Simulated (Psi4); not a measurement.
# DSD-PBEP86/def2-SVP (core potential, density fitting for correlation) run of OsO4 (osmium tetroxide)

What is the vertical singlet–triplet gap of OsO4 (osmium tetroxide) at DSD-PBEP86/def2-SVP (core potential, density fitting for correlation)? The job is set up through a Python script.

The results are computed with Psi4 1.11.

5 further runs of the same task are left out: 3 that didn't finish, 2 set aside as unsound or not needed.

**What is known from experiment.**

OsO₄ is a tetrahedral molecule of formally d⁰ osmium(VIII) bound to four equivalent oxygen atoms, with an Os–O bond length of 1.712 Å in a compiled value from gas electron diffraction [4].

With no d electrons left on the metal in this formal picture, the outermost occupied orbitals are mainly O 2p. Synchrotron photoelectron spectroscopy of the vapour over solid OsO₄ at 297 K places the first band, A, from the 1t₁ orbital, at 12.37 eV [3]. Bands B and C follow at 13.14 and 13.54 eV, and band D, from 2a₁, at 14.67 eV [3]. B and C both arise from the 3t₂ orbital: they are the U′ and E″ components of the ²T₂ ion state, split by 0.40 eV through spin–orbit coupling [3]. A calculation without spin–orbit coupling gives a single 3t₂ ionisation, to be compared with a point between B and C that lies nearer B, because the U′ component is fourfold degenerate and E″ only twofold.

Compiled photoelectron values put the first ionisation at 12.3 eV [1] and 12.35 eV [2], and the next two at 13.1 and 13.5 eV [1]. These last two match bands B and C, and so should not be assigned to two different orbitals.

Deeper levels were measured on the same vapour with 80 eV photons, as ionisation energies against vacuum. A band centred at 30.85 eV is assigned mainly to O 2s, possibly broken up by many-body effects [3], so a single orbital energy may not represent it well. The sharp Os 4f₇/₂ and 4f₅/₂ peaks lie at 64.65 and 67.37 eV, a separation of 2.72 eV [3]. On either side of them are Os 5p₃/₂ at 58.80 eV and 5p₁/₂ at 71.98 eV, both broadened by Coster–Kronig decay [3].

Two compiled values describe the response of the whole molecule. The average dipole polarizability of the ground state is 8.17 × 10⁻²⁴ cm³ [6]; tetrahedral symmetry makes the tensor isotropic, so any diagonal component may be compared with it. The proton affinity is 676.9 kJ/mol [5], an enthalpy rather than a difference of electronic energies.

Sources

[1] a printed reference work, on electronic spectra of transition-metal halide and oxide molecules
[2] a printed reference work, on photoelectron spectra of gaseous metal halides and oxides
[3] "Photoionization Dynamics of the Tetraoxo Complexes OsO4 and RuO4" (2020, doi:10.1021/acs.inorgchem.0c00683)
[4] a printed reference work, on gas-phase molecular structures of inorganic molecules
[5] a printed reference work, on gas-phase proton affinities of small molecules
[6] a printed reference work, on average electric dipole polarizabilities of molecules

This is context; the session makes no direct comparison.

## 1. The molecule

The species is OsO4 (5 atoms), meant as a singlet with charge 0. As SMILES, `[O]=[Os](=[O])(=[O])=[O]`. The shape is that of a PBE0-D4/def2-TZVP optimisation.

Bond lengths: O1–Os2 1.691 Å, Os2–O3 1.691 Å, Os2–O4 1.691 Å, Os2–O5 1.691 Å. Angles: O1–Os2–O3 109.5°, O1–Os2–O4 109.5°, O1–Os2–O5 109.5°, O3–Os2–O4 109.5°, O3–Os2–O5 109.5°, O4–Os2–O5 109.5°.

## 2. A single-point energy at DSD-PBEP86/def2-SVP (core potential, density fitting for correlation)

Contents of o4os.xyz:

```xyz
5
O4Os
O     -0.891820    -0.135090     1.429830
Os     0.000000     0.000000     0.000000
O      1.432030    -0.887020     0.143110
O     -0.909910    -0.603230    -1.290800
O      0.369690     1.625340    -0.282130
```

Contents of job.py:

```python
import psi4

psi4.set_memory(2200000000)
psi4.set_num_threads(1)
psi4.set_output_file('output.dat', False)

with open('o4os.xyz') as f:
    atoms = ''.join(f.readlines()[2:])
molecule = psi4.geometry('0 1\n' + atoms + 'symmetry c1')

psi4.set_options({
    'basis': 'def2-SVP',
    'reference': 'rks',
    'puream': True,
    'e_convergence': 1e-09,
    'd_convergence': 1e-08,
    'scf_type': 'pk',
    'dft_radial_points': 99,
    'dft_spherical_points': 590,
    'num_frozen_docc': 4,
})

e = psi4.energy('dsd-pbep86')
print('E =', round(e, 9))
```

Launch:

```sh
$ python job.py
```

output.dat:

```text
[...]
    !!!  WARNING: ECP capability is in beta. Please check occupations closely.  !!!
[...]
  Running in c1 symmetry.
[...]
  Nuclear repulsion =  233.872237542122008
[...]
  Multiplicity = 1
[...]
  Nalpha       = 24
  Nbeta        = 24
[...]
    Number of basis functions: 88
[...]
   @RKS iter   1:  -388.59848145484415   -2.05501e-01   1.99370e-02 ADIIS/DIIS
[...]
   @RKS iter  15:  -389.82817085625311   -9.03810e-12   8.95722e-09 DIIS
[...]
    Orbital Energies [Eh]
    ---------------------
    Doubly Occupied:
       1A    -20.174833     2A    -20.174745     3A    -20.174744
       4A    -20.174744     5A     -4.110473     6A     -2.433996
       7A     -2.433996     8A     -2.433995     9A     -1.254428
      10A     -1.224639    11A     -1.224638    12A     -1.224638
      13A     -0.691972    14A     -0.691972    15A     -0.683198
      16A     -0.683198    17A     -0.683197    18A     -0.573562
      19A     -0.511535    20A     -0.511535    21A     -0.511535
      22A     -0.488775    23A     -0.488774    24A     -0.488773
[...]
  @RKS Final Energy:  -389.82817085625311
   => Energetics <=
    Nuclear Repulsion Energy =            233.8722375421220079
    One-Electron Energy =               -1030.4237045355498594
    Two-Electron Energy =                 419.1946103095198737
    DFT Exchange-Correlation Energy =     -12.4713141723451280
    Empirical Dispersion Energy =           0.0000000000000000
    VV10 Nonlocal Energy =                  0.0000000000000000
    Total Energy =                       -389.8281708562531094
[...]
 Multipole Moments:
 ------------------------------------------------------------------------------------
     Multipole            Electronic (a.u.)      Nuclear  (a.u.)        Total (a.u.)
 ------------------------------------------------------------------------------------
 L = 1.  Multiply by 2.5417464519 to convert [e a0] to [Debye]
 Dipole X            :          0.0001017           -0.0000945            0.0000072
 Dipole Y            :         -0.0000025            0.0000000           -0.0000025
 Dipole Z            :         -0.0001099            0.0000945           -0.0000154
 Magnitude           :                                                    0.0000172
[...]
```

On the terminal:

```text
E = -390.583549608
```

Wall time 8.7 s (1 thread of Intel Xeon 6975P-C (Granite Rapids), shared host); peak memory 0.9 GiB.

## 3. The triplet

o4os.xyz is that of step 2.

Contents of calc.py:

```python
import psi4

psi4.set_memory('2200 MB')
psi4.set_num_threads(1)
psi4.set_output_file('psi4.out', False)

with open('o4os.xyz') as f:
    atoms = ''.join(f.readlines()[2:])
mol = psi4.geometry('0 3\n' + atoms + 'symmetry c1\nno_reorient\nno_com')

psi4.set_options({
    'basis': 'def2-SVP',
    'reference': 'uks',
    'puream': True,
    'e_convergence': 1e-09,
    'd_convergence': 1e-08,
    'scf_type': 'pk',
    'dft_radial_points': 99,
    'dft_spherical_points': 590,
    'num_frozen_docc': 4,
    'maxiter': 100,
})

e_tot, wfn = psi4.energy("dsd-pbep86", molecule=mol, return_wfn=True)
print('E =', round(e_tot, 9))
```

Launch:

```sh
$ python calc.py
```

psi4.out:

```text
[...]
    !!!  WARNING: ECP capability is in beta. Please check occupations closely.  !!!
[...]
  Running in c1 symmetry.
[...]
  Nuclear repulsion =  233.872237542122008
[...]
  Multiplicity = 3
[...]
  Nalpha       = 25
  Nbeta        = 23
[...]
    Number of basis functions: 88
[...]
 WARNING: Atomic UHF is not converging! Try casting from a smaller basis or call Rob at CCMST.
   -------------------------
[...]
   @UKS iter   1:  -388.80674128127163   -4.08232e-01   1.70861e-02 ADIIS/DIIS
[...]
   @UKS iter  40:  -389.75240921260507   -2.60911e-11   8.86276e-09 DIIS
[...]
   @S^2 Observed:                2.084801570E+00
[...]
    Orbital Energies [Eh]
    ---------------------
    Alpha Occupied:
       1A    -20.210154     2A    -20.210102     3A    -20.136109
       4A    -20.136058     5A     -4.049182     6A     -2.389619
       7A     -2.386893     8A     -2.382925     9A     -1.310978
      10A     -1.292098    11A     -1.199531    12A     -1.184905
      13A     -0.763431    14A     -0.689701    15A     -0.687139
      16A     -0.683243    17A     -0.662544    18A     -0.648596
      19A     -0.586471    20A     -0.540602    21A     -0.540098
      22A     -0.493762    23A     -0.493635    24A     -0.467434
      25A     -0.362956
    Alpha Virtual:
[...]
  @UKS Final Energy:  -389.75240921260507
   => Energetics <=
    Nuclear Repulsion Energy =            233.8722375421220079
    One-Electron Energy =               -1031.1704422317538956
    Two-Electron Energy =                 420.0577886877471201
    DFT Exchange-Correlation Energy =     -12.5119932107202807
    Empirical Dispersion Energy =           0.0000000000000000
    VV10 Nonlocal Energy =                  0.0000000000000000
    Total Energy =                       -389.7524092126050732
[...]
 Multipole Moments:
 ------------------------------------------------------------------------------------
     Multipole            Electronic (a.u.)      Nuclear  (a.u.)        Total (a.u.)
 ------------------------------------------------------------------------------------
 L = 1.  Multiply by 2.5417464519 to convert [e a0] to [Debye]
 Dipole X            :         -0.1829942           -0.0001512           -0.1831454
 Dipole Y            :          0.3465463            0.0000000            0.3465463
 Dipole Z            :         -0.5334504            0.0001512           -0.5332992
 Magnitude           :                                                    0.6618494
[...]
```

On the terminal:

```text
E = -390.401116474
```

It took 24 s on 1 thread of Intel Xeon 6975P-C (Granite Rapids), shared host; peak memory 0.9 GiB.

## 4. What came out

Level: DSD-PBEP86/def2-SVP (core potential, density fitting for correlation), 4 core orbitals frozen.

```
                                                         quantity          value
                                            singlet: total energy  -390.58355 Eh
                       singlet: HOMO energy (SCF part's orbitals)      -13.30 eV
                       singlet: LUMO energy (SCF part's orbitals)       -2.75 eV
                     singlet: HOMO–LUMO gap (SCF part's orbitals)       10.55 eV
                                            triplet: total energy  -390.40112 Eh
triplet: HOMO energy (SCF part's orbitals) (highest over α and β)       -9.88 eV
 triplet: LUMO energy (SCF part's orbitals) (lowest over α and β)       -3.93 eV
                                                    triplet: ⟨S²⟩          2.085
                 vertical energy of the triplet above the singlet       4.964 eV
```

**Reading.** At this shape the triplet lies 4.96 eV (114 kcal/mol) above the singlet.
